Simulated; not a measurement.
**C2H2O (SMILES C=C=O), step by step**

Aim: a series of 8 runs (SPW92/splines, SPW92/cc-pVDZ, SPW92/cc-pVTZ, SPW92/cc-pVQZ, SPW92/aug-cc-pVTZ, SPW92/pcseg-2, SPW92/def2-TZVPP, SPW92/6-31G*) of C2H2O. 

Program for the calculation: unnamed code.

8 further runs of the same task are left out: 7 for a known fault of the program, 1 that didn't finish.

**What is known from experiment.**

Microwave spectroscopy of gaseous ketene gives, as compiled rm(ρ) parameters, C=C = 1.3140 ± 0.0062 Å, C=O = 1.1600 ± 0.0058 Å, C–H = 1.0740 ± 0.0019 Å and an H–C–H angle of 121.58 ± 0.29° [1]. The corresponding substitution (rs) values are C–H = 1.0825 ± 0.0015 Å and H–C–H = 122.56 ± 0.01° [1]. The two sets differ by 0.0085 Å and 0.98°, more than their quoted uncertainties, because the two conventions treat zero-point vibration differently. The compiled gas-phase dipole moment is 1.42 D [2], also given as 1.422 D [3].

In an argon matrix at 4 K, infrared spectra of the products of 2-cyclopentenone pyrolysis at 1300 K show the ν₂ band, the antisymmetric C=C=O stretch, at 2142 cm⁻¹, close to the band of carbon monoxide, and a weaker ketene band at 1380 cm⁻¹ [7]; the position of the latter suits the CH₂ scissoring mode. For CH₂C¹⁸O, formed in a co-deposited C₂H₂ + ¹⁸O₂ + H ice at 10 K, reflection–absorption infrared spectroscopy places ν₂ at 2106 cm⁻¹ [6]. The difference of 36 cm⁻¹ combines the isotopic redshift with the change of surroundings, so it is not a pure isotope shift. These are anharmonic fundamentals; a harmonic calculation should place ν₂ higher by a few tens of cm⁻¹.

The compiled enthalpy of combustion of the gas to CO₂ and liquid water is −1025.4 kJ/mol [4], with the same figure given for 298.15 K [5]. Combined with the standard formation enthalpies of the products, it implies a formation enthalpy of roughly −47 kJ/mol for gaseous ketene. The compiled formation enthalpies are more negative: −14.6 kcal/mol at 298.15 K [8], equivalent to the −61.1 kJ/mol given at 298 K [9], and −57.99 kJ/mol at 0 K [9]. These are old values, too negative by roughly 13 kJ/mol against modern evaluations, and are unsuitable as benchmarks.

Sources

[1] a printed reference work, on structures of free polyatomic molecules
[2] a printed reference work, on gas-phase electric dipole moments of small molecules
[3] a printed reference work, on electric dipole moments of small molecules
[4] a printed reference work, on combustion and vaporisation enthalpies of simple compounds
[5] a printed reference work, on standard thermochemical data of inorganic and organic substances
[6] "Formation of complex molecules in translucent clouds: Acetaldehyde, vinyl alcohol, ketene, and ethanol via nonenergetic processing of C2H2 ice" (2020, arXiv:2002.06971)
[7] "Thermal Decomposition of 2-Cyclopentenone" (2024, doi:10.1021/acs.jpca.4c05532)
[8] a printed reference work, on thermochemical properties of small carbon compounds
[9] a printed reference work, on gas-phase heats of formation of small molecules

This is context; the session makes no direct comparison.

### 1 Starting point

C2H2O has 5 atoms, charge 0, and is taken as a singlet. SMILES: `C=C=O`. Geometry: relaxed at PBE0-D4/def2-TZVP.

Bond lengths: C1–C2 1.307 Å, C2–O3 1.156 Å, C1–H4 1.080 Å, C1–H5 1.080 Å. Angles: C1–C2–O3 180.0°, C2–C1–H4 119.5°, C2–C1–H5 119.5°, H4–C1–H5 121.1°.

### 2 Energy and gradient at SPW92/splines (accuracy low, spline vacuum 6 angstrom) (run 1)

The input, in.yaml:

```yaml
crystal:
  periodic: [false, false, false]
  atoms:
    - {symbol: C, position_ang: [-0.361800, 0.279000, -0.270700]}
    - {symbol: C, position_ang: [0.535300, -0.429800, 0.362500]}
    - {symbol: O, position_ang: [1.329000, -1.057000, 0.922700]}
    - {symbol: H, position_ang: [-1.204100, -0.217300, -0.729100]}
    - {symbol: H, position_ang: [-0.248500, 1.351400, -0.326800]}
basis:
  splines: {vacuum: 6}
total_charge: 0
hamiltonian:
  xc: {name: SPW92}
accuracy: low
output: {forces: true}
```

Command:

```bash
$ dft run in.yaml --threads 1 --pin off --max-ram 2610MiB --events-out events.jsonl --progress --plain --runs-dir runs
```

What it wrote:

```text
Error: invalid value for `basis.splines`: such a run doesn't read total_charge; remove what it names
```

It took 0.04 s on 1 thread of AMD EPYC 7R43 (Zen 3), shared host.

The program refused the input.

### 3 Energy and forces at SPW92/cc-pVDZ (run 2)

The input, run.yaml:

```yaml
crystal:
  periodic: [false, false, false]
  atoms:
    - {symbol: C, position_ang: [-0.361800, 0.279000, -0.270700]}
    - {symbol: C, position_ang: [0.535300, -0.429800, 0.362500]}
    - {symbol: O, position_ang: [1.329000, -1.057000, 0.922700]}
    - {symbol: H, position_ang: [-1.204100, -0.217300, -0.729100]}
    - {symbol: H, position_ang: [-0.248500, 1.351400, -0.326800]}
basis:
  gaussian:
    orbitals: cc-pVDZ
hamiltonian:
  xc: {name: SPW92}
output: {forces: true, orbitals: {seedname: orbitals}}
```

Command:

```bash
$ dft run run.yaml --threads 1 --pin off --max-ram 2610MiB --events-out events.jsonl --progress --plain --runs-dir runs
```

What it wrote, cut to the lines that bear on the results:

```text
Warning: RAYON_NUM_THREADS=1 ignored (pool sized by the plan → 1); use --threads N
Functional definition: SPW92
  name "SPW92"
[...]
611 factors; their error is unknown
[...]
mean field -4118.35667251 eV, -151.3468161922 hartree, gradient 3.8e-5 eV, S^2 0.000000; 0 other end points of the search recorded, 0 dependent functions left out
[...]
reference -4118.35669204 eV, -151.3468169099 hartree; 11, 11 occupied and 41, 41 virtual orbitals, 611 factors
Total energy: -4118.35669204 eV, -151.3468169099 hartree
Atom 0 at    -0.361800     0.279000    -0.270700 Å, force     0.037940    -0.027334     0.026528 eV/Å
Atom 1 at     0.535300    -0.429800     0.362500 Å, force    -0.638656     0.503830    -0.450786 eV/Å
Atom 2 at     1.329000    -1.057000     0.922700 Å, force     1.119424    -0.884236     0.790121 eV/Å
Atom 3 at    -1.204100    -0.217300    -0.729100 Å, force    -0.572799    -0.310065    -0.314961 eV/Å
Atom 4 at    -0.248500     1.351400    -0.326800 Å, force     0.054091     0.717805    -0.050902 eV/Å
Dipole moment:    -0.171642     0.135642    -0.121134 e Å
```

Wall time 0.46 s (1 thread of AMD EPYC 7R43 (Zen 3), shared host).

Runs 3 to 7 aren't shown in full; the table further down has their settings and results.

### 4 Energy and gradient at SPW92/6-31G(d) (Cartesian functions) (run 8)

The input, molecule.yaml:

```yaml
crystal:
  periodic: [false, false, false]
  atoms:
    - {symbol: C, position_ang: [-0.361800, 0.279000, -0.270700]}
    - {symbol: C, position_ang: [0.535300, -0.429800, 0.362500]}
    - {symbol: O, position_ang: [1.329000, -1.057000, 0.922700]}
    - {symbol: H, position_ang: [-1.204100, -0.217300, -0.729100]}
    - {symbol: H, position_ang: [-0.248500, 1.351400, -0.326800]}
basis:
  gaussian:
    orbitals: "6-31G*"
hamiltonian:
  xc: {name: SPW92}
output:
  forces: true
  orbitals: {seedname: orbitals}
```

Command:

```bash
$ dft run molecule.yaml --threads 1 --pin off --max-ram 2610MiB --events-out events.jsonl --progress --plain --runs-dir runs
```

What it wrote, cut to the lines that bear on the results:

```text
Warning: RAYON_NUM_THREADS=1 ignored (pool sized by the plan → 1); use --threads N
Functional definition: SPW92
  name "SPW92"
[...]
549 factors; their error is unknown
[...]
mean field -4118.10618202 eV, -151.3376108368 hartree, gradient 2.8e-5 eV, S^2 0.000000; 0 other end points of the search recorded, 0 dependent functions left out
[...]
reference -4118.10619541 eV, -151.3376113288 hartree; 11, 11 occupied and 38, 38 virtual orbitals, 549 factors
Total energy: -4118.10619541 eV, -151.3376113288 hartree
Atom 0 at    -0.361800     0.279000    -0.270700 Å, force     0.067064    -0.050360     0.047102 eV/Å
Atom 1 at     0.535300    -0.429800     0.362500 Å, force    -1.002584     0.791377    -0.707649 eV/Å
Atom 2 at     1.329000    -1.057000     0.922700 Å, force     1.340471    -1.058915     0.946136 eV/Å
Atom 3 at    -1.204100    -0.217300    -0.729100 Å, force    -0.397079    -0.159946    -0.224788 eV/Å
Atom 4 at    -0.248500     1.351400    -0.326800 Å, force    -0.007871     0.477844    -0.060802 eV/Å
Dipole moment:    -0.197200     0.155838    -0.139172 e Å
```

Wall time 0.44 s (1 thread of AMD EPYC 7R43 (Zen 3), shared host).

### 5 All runs side by side

```tsv
run	level	spline vacuum	accuracy	energy (Eh)	wall time
1	SPW92/splines (accuracy low, spline vacuum 6 angstrom)	6	low	refused	0.04 s
2	SPW92/cc-pVDZ	–	medium	-151.346817	0.46 s
3	SPW92/cc-pVTZ	–	medium	-151.406563	0.91 s
4	SPW92/cc-pVQZ	–	medium	-151.418367	1.9 s
5	SPW92/aug-cc-pVTZ	–	medium	-151.408640	1.8 s
6	SPW92/pcseg-2	–	medium	-151.408106	1 s
7	SPW92/def2-TZVPP	–	medium	-151.411039	0.95 s
8	SPW92/6-31G* (Cartesian functions)	–	medium	-151.337611	0.44 s
```

### 6 Outcome

| quantity | value |
| --- | --- |
| run 8, SPW92/6-31G*: total energy | -151.33761 Eh |
| run 8, SPW92/6-31G*: dipole moment | 1.38 D |
| run 8, SPW92/6-31G*: HOMO energy | -5.59 eV |
| run 8, SPW92/6-31G*: LUMO energy | -1.92 eV |
| run 8, SPW92/6-31G*: HOMO–LUMO gap | 3.68 eV |
| run 8, SPW92/6-31G*: largest force on an atom | 1.953 eV/Å |

What this shows: The dipole moment (its size) runs from 1.20 D (SPW92/cc-pVDZ) to 1.46 D (SPW92/aug-cc-pVTZ). The HOMO–LUMO gap runs from 3.68 eV (SPW92/6-31G*) to 3.77 eV (SPW92/cc-pVTZ). All runs together took 7.5 s, the longest 1.9 s. 1 of the 8 runs did not end normally.
